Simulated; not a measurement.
# VSb2: other elements on the same sites

Aim: put other elements on the sites of VSb2 (Sb → P), relax each crystal within the symmetry of the start, and see how size, gap and stability follow.

Method: DFT PBEsol, scalar-relativistic, plane waves, PAW.

**Experimental background.**

From a printed reference work, monograph, for a bulk crystal of VSb2: lattice constant a 6.55 Å; lattice constant c 5.63 Å.

How close the calculation comes is told below.

**1. The structure to begin with**

It takes space group I4/mcm (No. 140, tetragonal). The conventional cell has a = 6.554 Å, b = 6.554 Å, c = 5.637 Å, α = 90.00°, β = 90.00°, γ = 90.00°. V (site symmetry 422) has 2 V at 2.82 Å and 8 Sb at 2.85 Å as nearest neighbours. Sb (site symmetry m2m) is surrounded by 4 V at 2.85 Å and 1 Sb at 2.89 Å.

Coordinates:

```
V Sb
1.0
    -3.27690    3.27690    2.81830
     3.27690   -3.27690    2.81830
     3.27690    3.27690   -2.81830
V Sb
2 4
Direct
  0.25000 0.25000 0.00000
  0.75000 0.75000 0.00000
  0.65568 0.15568 0.81136
  0.15568 0.34432 0.50000
  0.34432 0.84432 0.18864
  0.84432 0.65568 0.50000
```

The structure comes from the Crystallography Open Database.

**2. Quick check of gap, pressure and forces**

The input, input.yaml:

```yaml
crystal:
  lattice:
    - [-3.2769, 3.2769, 2.8183]
    - [3.2769, -3.2769, 2.8183]
    - [3.2769, 3.2769, -2.8183]
  atoms:
    - { symbol: V, position: [0.25, 0.25, 0.0], spin: 2.0 }
    - { symbol: V, position: [0.75, 0.75, 0.0], spin: 2.0 }
    - { symbol: Sb, position: [0.65568, 0.15568, 0.81136] }
    - { symbol: Sb, position: [0.15568, 0.34432, 0.5] }
    - { symbol: Sb, position: [0.34432, 0.84432, 0.18864] }
    - { symbol: Sb, position: [0.84432, 0.65568, 0.5] }
basis:
  ecutwfc: 420
kpoints:
  mp_grid: { grid: [4, 4, 4] }
hamiltonian:
  xc: pbesol
scf:
  occupations: { method: gaussian, width: 0.1 }
  lower_state_search: "off"
output:
  forces: true
  stress: true
  eigenvalues: true
  populations: true
magnetization:
  spin_polarized: true
```

Run with:

```sh
> dft run input.yaml --threads 1 --pin off --max-ram 2560MiB --backend cpu --events-out ev --progress --plain --runs-dir out
```

The log of the run, shortened:

```text
Warning: RAYON_NUM_THREADS=1 ignored (pool sized by the plan → 1); use --threads N
[...]
Pseudopotentials: kind: paw
Pseudopotential: V, paw, valence charge 13, recommended cutoff 420 eV (normal), V.paw
Pseudopotential: Sb, paw, valence charge 15, recommended cutoff 420 eV (normal), Sb.paw
Functional definition: PBEsol
[...]
Crystal: 6 atoms, lattice volume = 121.052 Å³
Basis set: ecut = 420 eV, 2345 PW (Γ), exchange–correlation on 80×80×80 points (8 copies of the dense FFT grid, shifted against one another)
Bands: 54, of which v1, the nominal top of the filled ones, is band 43 counted from 1 (42 counted from 0)
Symmetry: 16 space group operations
Space group: I4/mcm (ITA 140), of the structure as read, at distance tolerance 4.9e-5 Å
[...]
  atom   3  Sb     0.10840350     0.10840350     0.00000000
  atom   4  Sb    -0.10840350     0.10840350     0.00000000
  atom   5  Sb    -0.10840350    -0.10840350     0.00000000
  atom   6  Sb     0.10840350    -0.10840350     0.00000000
[...]
--- Stress (GPa, compression-positive) ---
       -2.550525      -0.000000       0.000000
       -0.000000      -2.550525      -0.000000
       -0.000000      -0.000000      -4.947524
  P = ⅓ Tr σ = -3.3495 GPa (-33.495 kbar)
--- Band table (eV; the first three rows and the last of 26) ---
[...]
--- Löwdin populations: 6 sites ---
  site symbol       q [e]    m [muB]
     0      V     12.6912     0.1855
     1      V     12.6912     0.1855
     2     Sb     15.0441    -0.0108
     3     Sb     15.0441    -0.0108
     4     Sb     15.0441    -0.0108
     5     Sb     15.0441    -0.0108
  spilling = 0.005133 (of n_electrons = 86.000000)
```

Run time: 23 s. Hardware: 1 thread of Arm Neoverse V2, shared host; peak memory 0.48 GiB.

Site by site:

```csv
atom,moment in the atom's sphere (μB),Löwdin electrons
V1,0.16,12.69
V2,0.16,12.69
Sb3,0.00,15.04
Sb4,0.00,15.04
Sb5,0.00,15.04
Sb6,0.00,15.04
```

The Löwdin counts miss 0.44 of the 86 electrons, which the atomic orbitals do not span, so they are no charges.

Read-out: pressure -3.3 GPa, largest force 0.15 eV/Å, gap on this mesh none (metal). By this gap the next run takes a mesh of 8×8×8.

**3. Full relaxation**

The input, input.yaml:

```yaml
crystal:
  lattice:
    - [-3.2769, 3.2769, 2.8183]
    - [3.2769, -3.2769, 2.8183]
    - [3.2769, 3.2769, -2.8183]
  atoms:
    - { symbol: V, position: [0.25, 0.25, 0.0], spin: 0.18 }
    - { symbol: V, position: [0.75, 0.75, 0.0], spin: 0.18 }
    - { symbol: Sb, position: [0.65568, 0.15568, 0.81136] }
    - { symbol: Sb, position: [0.15568, 0.34432, 0.5] }
    - { symbol: Sb, position: [0.34432, 0.84432, 0.18864] }
    - { symbol: Sb, position: [0.84432, 0.65568, 0.5] }
basis:
  ecutwfc: 420
kpoints:
  mp_grid: { grid: [8, 8, 8] }
hamiltonian:
  xc: pbesol
scf:
  occupations: { method: gaussian, width: 0.1 }
output:
  forces: true
  stress: true
  eigenvalues: true
  populations: true
magnetization:
  spin_polarized: true
relax:
  adjacent_minimum: "off"
  f_tol: 0.005
  max_steps: 80
  cell: { stress_tol: 0.05 }
```

Run with:

```sh
> dft run input.yaml --threads 1 --pin off --max-ram 2560MiB --backend cpu --events-out ev --progress --plain --runs-dir out
```

The log of the run:

```text
Warning: RAYON_NUM_THREADS=1 ignored (pool sized by the plan → 1); use --threads N
Engine: dft, aarch64-unknown-linux-gnu
[... 4 set-up lines as earlier in the session ...]
  exchange = pbesol_x
  correlation = pbesol_c
Crystal: 6 atoms, lattice volume = 121.052 Å³
Basis set: ecut = 420 eV, 2345 PW (Γ), exchange–correlation on 80×80×80 points (8 copies of the dense FFT grid, shifted against one another)
Bands: 52, of which v1, the nominal top of the filled ones, is band 43 counted from 1 (42 counted from 0)
[... 2 set-up lines as earlier in the session ...]
Magnetic group: BNS 140.541 (UNI 1201), of the structure as read, at distance tolerance 4.9e-5 Å
k-points: 59 of 512
Non-local potential: V, projectors of the file, l = 0: 3, l = 1: 2, l = 2: 3, l = 3: 1
Non-local potential: Sb, projectors of the file, l = 0: 2, l = 1: 2, l = 2: 2, l = 3: 2
PAW form: soft (Blöchl's): semilocal exchange-correlation on the pseudo side does not see the compensation charge
PAW frozen core: V, regenerated for the run's functional, and the local potential with it (the file was generated under x = pbe(κ = 0.804, μ = 0.2195149727645171), c = pbe(β = 0.06672455060314922))
PAW frozen core: Sb, regenerated for the run's functional, and the local potential with it (the file was generated under x = pbe(κ = 0.804, μ = 0.2195149727645171), c = pbe(β = 0.06672455060314922))
PAW one-centre angular grid: V, 590 points (default); XC on 64 Gauss nodes
PAW one-centre angular grid: Sb, 590 points (default); XC on 64 Gauss nodes
Initial density: superposition of atomic densities (chi_scale 0.1, normalization cell)
Starting moments: Σ|m| = 0.36 μB on 2 of 6 sites
Initial wavefunctions: pseudopotential atomic-orbital guess
Functional: x = pbesol(κ = 0.804, μ = 0.12345679012345678), c = pbesol(β = 0.046)
iter 1 solved again at ethr=2.36e-3 eV; its pass at ethr=3.10e-3 eV (dr2=2.03e0 eV) is discarded
SCF iter   1: F=—  HF=-31403.263002 eV  |F-HF|=—  |Δ(HF+E_count)|=         —  Δρ=1.77e-2 (↑1.77e-2 ↓1.67e-2)  dr2=2.04e0  dr2_m=2.07e-3  M=0.274 μB ∫|m|=0.337 μB  β_m=0.30  ethr=2.36e-3  ⟨swp⟩=1.0  Hψ=30201  notcnv=0
Mixer restart at iter 1: flushing history
preconditioner: auto → Kerker (q_TF=auto, 2.577 Å⁻¹)  [metal: Δε(μ)=0.005 eV  Ē_g=6.486 eV  σ=0.100 eV  W_gap=0.03  n_scr=34 (ndim 8)  ℏωp=18.5 eV  f_vac=0.000  D(μ)=4.81/eV (n_scr^D=42)]
spin=Collinear: Kerker preconditioning applied to the charge; magnetization (m = ρ↑ − ρ↓) channel mixes plain (no charge-response kernel on spin).
SCF iter   2: F=—  HF=-31403.171834 eV  |F-HF|=—  |Δ(HF+E_count)|=   9.12e-2  Δρ=1.32e-2 (↑1.32e-2 ↓1.31e-2)  dr2=1.87e0  dr2_m=9.89e-4  M=0.275 μB ∫|m|=0.338 μB  β_m=0.65  ethr=2.36e-3  ⟨swp⟩=2.0  Hψ=7108  notcnv=0  defer=1
SCF iter   3: F=—  HF=-31403.685631 eV  |F-HF|=—  |Δ(HF+E_count)|=   5.14e-1  Δρ=1.04e-2 (↑1.01e-2 ↓1.04e-2)  dr2=1.60e0  dr2_m=2.24e-4  M=0.272 μB ∫|m|=0.331 μB  β_m=0.73  ethr=2.17e-3  ⟨swp⟩=2.1  Hψ=7393  notcnv=0  defer=1
SCF iter   4: F=—  HF=-31403.417539 eV  |F-HF|=—  |Δ(HF+E_count)|=   2.68e-1  Δρ=7.50e-3 (↑7.50e-3 ↓7.18e-3)  dr2=2.62e-1  dr2_m=4.37e-5  M=0.256 μB ∫|m|=0.310 μB  β_m=0.91  ethr=1.86e-3  ⟨swp⟩=3.0  Hψ=9984  notcnv=0  defer=251
SCF iter   5: F=—  HF=-31403.620108 eV  |F-HF|=—  |Δ(HF+E_count)|=         —  Δρ=5.43e-3 (↑5.43e-3 ↓4.57e-3)  dr2=1.69e-1  dr2_m=2.35e-4  M=0.238 μB ∫|m|=0.291 μB  β_m=0.91  ethr=3.05e-4  ⟨swp⟩=2.0  Hψ=8032  notcnv=0  defer=249
Mixer restart at iter 5: flushing history
SCF iter   6: F=—  HF=-31403.642968 eV  |F-HF|=—  |Δ(HF+E_count)|=   2.29e-2  Δρ=3.82e-3 (↑3.82e-3 ↓3.82e-3)  dr2=4.40e-2  dr2_m=4.28e-6  M=0.235 μB ∫|m|=0.286 μB  β_m=0.73  ethr=1.97e-4  ⟨swp⟩=2.4  Hψ=12090  notcnv=0  defer=251
SCF iter   7: F=—  HF=-31403.642966 eV  |F-HF|=—  |Δ(HF+E_count)|=   2.19e-6  Δρ=6.99e-4 (↑5.31e-4 ↓6.99e-4)  dr2=1.56e-3  dr2_m=5.03e-5  M=0.226 μB ∫|m|=0.275 μB  β_m=0.87  ethr=5.12e-5  ⟨swp⟩=2.1  Hψ=12733  notcnv=0  defer=254
SCF iter   8: F=—  HF=-31403.643622 eV  |F-HF|=—  |Δ(HF+E_count)|=   6.56e-4  Δρ=7.76e-4 (↑4.40e-4 ↓7.76e-4)  dr2=1.83e-3  dr2_m=3.78e-5  M=0.214 μB ∫|m|=0.261 μB  β_m=0.87  ethr=1.81e-6  ⟨swp⟩=2.0  Hψ=10403  notcnv=0  defer=254
SCF iter   9: F=—  HF=-31403.644118 eV  |F-HF|=—  |Δ(HF+E_count)|=   4.96e-4  Δρ=2.71e-4 (↑2.05e-4 ↓2.71e-4)  dr2=9.89e-6  dr2_m=6.19e-5  M=0.202 μB ∫|m|=0.246 μB  β_m=0.93  ethr=1.81e-6  ⟨swp⟩=2.0  Hψ=11048  notcnv=0  defer=255
SCF iter  10: F=—  HF=-31403.644129 eV  |F-HF|=—  |Δ(HF+E_count)|=   1.08e-5  Δρ=2.25e-4 (↑2.25e-4 ↓2.02e-4)  dr2=1.61e-6  dr2_m=5.04e-5  M=0.191 μB ∫|m|=0.234 μB  β_m=0.97  ethr=1.15e-8  ⟨swp⟩=2.2  Hψ=11147  notcnv=0  defer=255
SCF iter  11: F=—  HF=-31403.644160 eV  |F-HF|=—  |Δ(HF+E_count)|=   3.17e-5  Δρ=1.56e-4 (↑1.21e-4 ↓1.56e-4)  dr2=3.43e-6  dr2_m=2.06e-5  M=0.154 μB ∫|m|=0.188 μB  β_m=0.98  ethr=1.88e-9  ⟨swp⟩=3.0  Hψ=13082  notcnv=0  defer=255
SCF iter  12: F=—  HF=-31403.644181 eV  |F-HF|=—  |Δ(HF+E_count)|=   2.05e-5  Δρ=1.11e-4 (↑1.11e-4 ↓4.27e-5)  dr2=1.12e-5  dr2_m=6.26e-6  M=0.110 μB ∫|m|=0.134 μB  β_m=0.99  ethr=1.88e-9  ⟨swp⟩=3.2  Hψ=13127  notcnv=0  defer=255
SCF iter  13: F=—  HF=-31403.644191 eV  |F-HF|=—  |Δ(HF+E_count)|=   1.03e-5  Δρ=4.83e-5 (↑4.83e-5 ↓3.11e-5)  dr2=7.87e-7  dr2_m=1.72e-6  M=0.071 μB ∫|m|=0.086 μB  β_m=1.00  ethr=1.88e-9  ⟨swp⟩=3.1  Hψ=12991  notcnv=0  defer=255
SCF iter  14: F=—  HF=-31403.644197 eV  |F-HF|=—  |Δ(HF+E_count)|=   5.78e-6  Δρ=1.27e-5 (↑1.15e-5 ↓1.27e-5)  dr2=4.31e-8  dr2_m=1.47e-7  M=0.026 μB ∫|m|=0.031 μB  β_m=1.00  ethr=9.15e-10  ⟨swp⟩=3.5  Hψ=13260  notcnv=0  defer=255
SCF iter  15: F=—  HF=-31403.644198 eV  |F-HF|=—  |Δ(HF+E_count)|=   7.48e-7  Δρ=4.61e-6 (↑4.61e-6 ↓2.63e-6)  dr2=2.53e-8  dr2_m=1.10e-8  M=0.008 μB ∫|m|=0.009 μB  β_m=1.00  ethr=5.02e-11  ⟨swp⟩=4.0  Hψ=17364  notcnv=0  defer=255
SCF iter  16: F=—  HF=-31403.644198 eV  |F-HF|=—  |Δ(HF+E_count)|=   7.21e-8  Δρ=6.97e-7 (↑3.56e-7 ↓6.97e-7)  dr2=1.32e-9  dr2_m=1.01e-10  M=-0.001 μB ∫|m|=0.001 μB  β_m=1.00  ethr=2.94e-11  ⟨swp⟩=3.6  Hψ=13291  notcnv=0  defer=255
SCF iter  17: F=-31403.644198 eV  HF=-31403.644198 eV  |F-HF|=1.91e-9  |Δ(HF+E_count)|=  7.35e-10  Δρ=5.19e-7 (↑5.19e-7 ↓4.91e-7)  dr2=2.00e-9  dr2_m=4.28e-13  M=-0.000 μB ∫|m|=0.000 μB  ethr=1.53e-12  ⟨swp⟩=7.5  Hψ=24368  notcnv=0
WARN: the starting moments were not kept: the SCF closed with an absolute magnetisation of 1.7e-4 μB, where they sum to 0.36 μB in size (2 sites). That is at most 0.1 of that sum. Measured as dr2_m measures the in/out step, that magnetisation stands 8.8e-9 eV from none, at or under the dr2_threshold of 1.0e-7 eV: it is no larger than a step whose dr2_m would equal this threshold. The system may hold no moment; this SCF shows only that its start led to no more than that. To try another start: raise the starting moments (crystal.atoms[].spin, magnetization.per_species, magnetization.initial_magnetization, or on a non-collinear deck that types none of these the spinor_matrix: blocks that start its atoms; where the total moment is fixed, keep their sum and leave initial_magnetization as it is; typed ones take the place of any that the run laid by itself, positive ones on a crystal's lanthanoids without a Hubbard term where scf.initial_density.shell_occupations: [] is typed) or, if the notice of its spin-set hold's release reads "site moments contracting" or "site moments show no strong build", lengthen the hold (scf.mixing.spin_hold: { on: { confirm: 4 } }). Each may lead to a state that holds a moment. A second SCF, from the converged charge density, with the starting moments and any scf.initial_density.shell_occupations laid on it anew, would have followed, and was not run: the deck does not ask for one (magnetization.retry_lost_moments is false, the default). To let it run, set magnetization.retry_lost_moments: true and run the deck again, where that key's refused combinations let it; where memory then withholds it, that run's warning says so.
SCF 1 converged in 17 iterations: F = -31403.644198 eV  dr2 = 2.00e-9
relax step   1: F+E_penalty+E_count = -31403.64419785 eV  Δ(F+E_penalty+E_count) = +0.000e0 eV  max|allowed force component| = 1.304e-1 eV/Å  Δτ_max = 0.0000 Å  P = -3.506 GPa  Ω = 121.052 Å³  (17 SCF iters, dr2 threshold 1.00e-7 eV, accepted)
[... from here on, the SCF cycles and remarks between the steps are left out ...]
relax step   2: F+E_penalty+E_count = -31403.60669834 eV  Δ(F+E_penalty+E_count) = +3.750e-2 eV  max|allowed force component| = 1.925e-1 eV/Å  Δτ_max = 0.0328 Å  P = +5.622 GPa  Ω = 111.869 Å³  energy of the carried Pulay correction = +3.057e-3 eV  (10 SCF iters, dr2 threshold 6.00e-7 eV, rejected (line search))
relax step   3: F+E_penalty+E_count = -31403.70447866 eV  Δ(F+E_penalty+E_count) = -6.028e-2 eV  max|allowed force component| = 7.293e-3 eV/Å  Δτ_max = 0.0134 Å  P = -0.386 GPa  Ω = 117.364 Å³  energy of the carried Pulay correction = +1.199e-3 eV  (14 SCF iters, accepted)
relax step   4: F+E_penalty+E_count = -31403.70529080 eV  Δ(F+E_penalty+E_count) = -8.121e-4 eV  max|allowed force component| = 1.268e-2 eV/Å  Δτ_max = 0.0007 Å  P = +0.019 GPa  Ω = 116.930 Å³  energy of the carried Pulay correction = +1.343e-3 eV  (8 SCF iters, dr2 threshold 6.00e-7 eV, accepted)
relax step   5: F+E_penalty+E_count = -31403.70531996 eV  Δ(F+E_penalty+E_count) = -2.915e-5 eV  max|allowed force component| = 7.909e-3 eV/Å  Δτ_max = 0.0023 Å  P = +0.001 GPa  Ω = 116.951 Å³  energy of the carried Pulay correction = +1.336e-3 eV  (8 SCF iters, dr2 threshold 1.01e-8 eV, accepted)
relax step   6: F+E_penalty+E_count = -31403.70533940 eV  Δ(F+E_penalty+E_count) = -1.945e-5 eV  max|allowed force component| = 4.194e-5 eV/Å  Δτ_max = 0.0009 Å  P = -0.000 GPa  Ω = 116.952 Å³  energy of the carried Pulay correction = +1.336e-3 eV  (8 SCF iters, dr2 threshold 3.91e-9 eV, accepted)
relax step   7: F+E_penalty+E_count = -31403.70391894 eV  Δ(F+E_penalty+E_count) = +1.420e-3 eV  max|allowed force component| = 4.752e-5 eV/Å  Δτ_max = 0.0000 Å  P = +0.004 GPa  Ω = 116.952 Å³  stress off target by 5.69e-3 GPa  SCF on the basis re-selected at this cell (its energy is not comparable with the rows above)  (8 SCF iters)
basis re-selected at this cell: Δ(F+E_penalty+E_count) = +1.420e-3 eV, ΔP = +0.005 GPa vs the last step (what re-selecting the basis moved, of the pressure what is left beyond the Pulay correction that the steps carried, after the strain that the cell walked since its last selection, with what the two solves' SCF thresholds leave and, on support functions, any second-order correction that the steps lacked; it is no measure of the basis error at this ecutwfc). The dense FFT grid was sized anew with the basis: this SCF ran on 36×36×36 points, the steps before it on 40×40×40, so part of this shift can come from that change (see relax.cell in the input reference). This SCF's stress stands 5.69e-3 GPa from its target on what of the cell is left free (relax.cell.stress_tol is 5.00e-2 GPa) and its largest allowed force component is 4.75e-5 eV/Å (relax.f_tol is 5.00e-3 eV/Å): within both
SCF converged after 8 iterations
Magnetization: 0.0000 μB (43.0000 up, 43.0000 down)
Absolute magnetization: 0.0000 μB (∫|ρ↑−ρ↓|, with the PAW one-centre terms)
Spin contamination: 0.0000 ħ² per cell (⟨S²⟩ above its minimum at these occupations)
Per-site moments (μB) at R_I (Å): [(7.318266811533268e-7, 1.1364855847927715), (7.318266811633823e-7, 1.1364855847927715), (-2.982705182207956e-8, 1.1619703010906808), (-2.98270517738651e-8, 1.1619703010906806), (-2.982705171039635e-8, 1.161970301090681), (-2.98270519289953e-8, 1.161970301090681)]
Free energy (F): -31403.703919 eV
Harris-Foulkes:  -31403.703919 eV  (|F-HF|=1.09e-11)
Internal energy: -31403.678590 eV  (E = F + TS)
E sigma→0 (E₀):  -31403.691255 eV
Entropy (-TS):   -0.025329 eV (-4.221 meV/atom)
Fermi energy:    15.231470 eV
--- Per-component energies (eV) ---
  E_band       = -714.634865
  E_kinetic    = 1512.733485
  E_local      = -7173.591100  (includes V_loc(G=0)·N_el)
  E_nonlocal   = 1377.181011
  E_hartree    = 3338.563517
  E_xc         = -813.672402
  E_vxc        = -722.758623  (∫ρ·V_xc dr)
  E_paw        = -20179.923449  (= ΣΔE_a)
  E_vpaw       = -2385.327257  (= ΣTr[D̂ρ^β])
  E_aug_tail   = 0.000513  (compensation charges beyond the density's cutoff)
  E_ewald      = -9466.596951
  E_core_change = 1.626786  (= ΣΔE_core)
  E_smearing   = -0.025329  (= −TS)
  E_closure    = 0.000000  (closes the sum)
  Σ components = -31403.703919   (vs F -31403.703919, Δ=0.00e0)
--- Forces (eV/Å), atoms counted from 1 ---
  atom   1  V      0.00000000     0.00000000     0.00000000
  atom   2  V     -0.00000000    -0.00000000     0.00000000
  atom   3  Sb    -0.00004752    -0.00004752     0.00000000
  atom   4  Sb     0.00004752    -0.00004752    -0.00000000
  atom   5  Sb     0.00004752     0.00004752     0.00000000
  atom   6  Sb    -0.00004752     0.00004752     0.00000000
  max |Σ_I F_I| component: 1.79e-17 eV/Å
--- Stress (GPa, compression-positive) ---
        0.003721      -0.000000       0.000000
       -0.000000       0.003721      -0.000000
       -0.000000       0.000000       0.005689
  P = ⅓ Tr σ = 0.0044 GPa (0.044 kbar)
--- Band table (eV; the first three rows and the last of 118) ---
  k-point 0 ↑: bands = ["-48.8573", "-48.8129", "-23.0432", "-22.8377", "-22.8377", "-22.7939", "-22.7939", "-22.6718", "-14.0770", "-14.0670", "-14.0323", "-14.0070", "-14.0070", "-14.0041", "-14.0041", "-13.9927", "-13.9657", "-13.9656", "-13.9488", "-13.9460", "-13.9379", "-13.9379", "-13.9319", "-13.9319", "-13.9261", "-13.9044", "-13.8933", "-13.8933", "1.6447", "6.2128", "7.2555", "7.2555", "10.1434", "10.5549", "10.5549", "11.1948", "11.4618", "11.6327", "11.6327", "12.3482", "13.0761", "13.6613", "14.9465", "15.2982", "16.0341", "16.0341", "16.2446", "16.2446", "16.4953", "16.9511", "18.4979", "18.4979"]
[... 3 lines left out ...]
--- Relaxed structure (6 steps of the walk, 5 accepted, 1 SCFs on fresh bases) ---
  F+E_penalty+E_count = -31403.70391894 eV   max|allowed force component| = 4.752e-5 eV/Å   (the final SCF, on the basis selected at the relaxed cell)
  cell:  # Å, volume = 116.9516 Å³
    - [-3.2576394603297785, 3.2576394603297785, 2.7551165691945987]
    - [3.2576394603297785, -3.2576394603297785, 2.7551165691945987]
    - [3.2576394603297785, 3.2576394603297785, -2.7551165691945987]
  atoms:
    - { symbol: V, position: [0.24999999999999997, 0.24999999999999997, -8.271553697744053e-21] }
    - { symbol: V, position: [0.7499999999999998, 0.7499999999999998, -8.271553697744041e-21] }
    - { symbol: Sb, position: [0.6571991860825961, 0.15719918608259617, 0.8143983721651923] }
    - { symbol: Sb, position: [0.15719918608259612, 0.34280081391740397, 0.5000000000000001] }
    - { symbol: Sb, position: [0.3428008139174038, 0.8428008139174039, 0.1856016278348078] }
    - { symbol: Sb, position: [0.8428008139174039, 0.6571991860825961, 0.5000000000000001] }
--- Löwdin populations: 6 sites ---
  site symbol       q [e]    m [muB]
     0      V     12.7335     0.0000
     1      V     12.7335     0.0000
     2     Sb     15.0212    -0.0000
     3     Sb     15.0212    -0.0000
     4     Sb     15.0212    -0.0000
     5     Sb     15.0212    -0.0000
  spilling = 0.005211 (of n_electrons = 86.000000)
```

Run time: 6.1 min. Hardware: 1 thread of Arm Neoverse V2, shared host; peak memory 0.79 GiB.

The steps of the relaxation:

```csv
step,energy from step 1 (eV/cell),largest force component (eV/Å),pressure (GPa),volume (Å³)
1,0.0000,0.1304,-3.51,121.05
2,0.0375,0.1925,5.62,111.87
3,-0.0603,0.0073,-0.39,117.36
4,-0.0611,0.0127,0.02,116.93
5,-0.0611,0.0079,0.00,116.95
6,-0.0611,0.0000,0.00,116.95
7,-0.0597,0.0000,0.00,116.95
```

Step 1 is the start. Step 7 repeats the geometry before it on a plane-wave basis chosen anew for that cell, so its energy need not be comparable with the rows above. Step 2 was tried and not accepted.

Lengths and angles in the start's conventional setting:

|  | before | after | change |
| --- | --- | --- | --- |
| a (Å) | 6.554 | 6.515 | -0.6 % |
| b (Å) | 6.554 | 6.515 | -0.6 % |
| c (Å) | 5.637 | 5.510 | -2.2 % |
| volume (Å³/atom) | 20.18 | 19.49 | -3.4 % |
| shortest distance (Å) | 2.818 | 2.755 | -2.2 % |
| space group (0.01 Å) | I4/mcm | I4/mcm | same |

The run keeps the 16 symmetry operations of the start, so it could not have lowered the symmetry.

Site by site:

| atom | Löwdin electrons |
| --- | --- |
| V1 | 12.73 |
| V2 | 12.73 |
| Sb3 | 15.02 |
| Sb4 | 15.02 |
| Sb5 | 15.02 |
| Sb6 | 15.02 |

The Löwdin counts miss 0.45 of the 86 electrons, which the atomic orbitals do not span, so they are no charges.

**4. The substitution Sb → P**

The start of VP2: fractional positions of relaxed VSb2, cell scaled by 0.897, a guess from tabulated radii. Atoms that may carry a moment start with parallel spins.

(Part 1 of 3 ends here.)
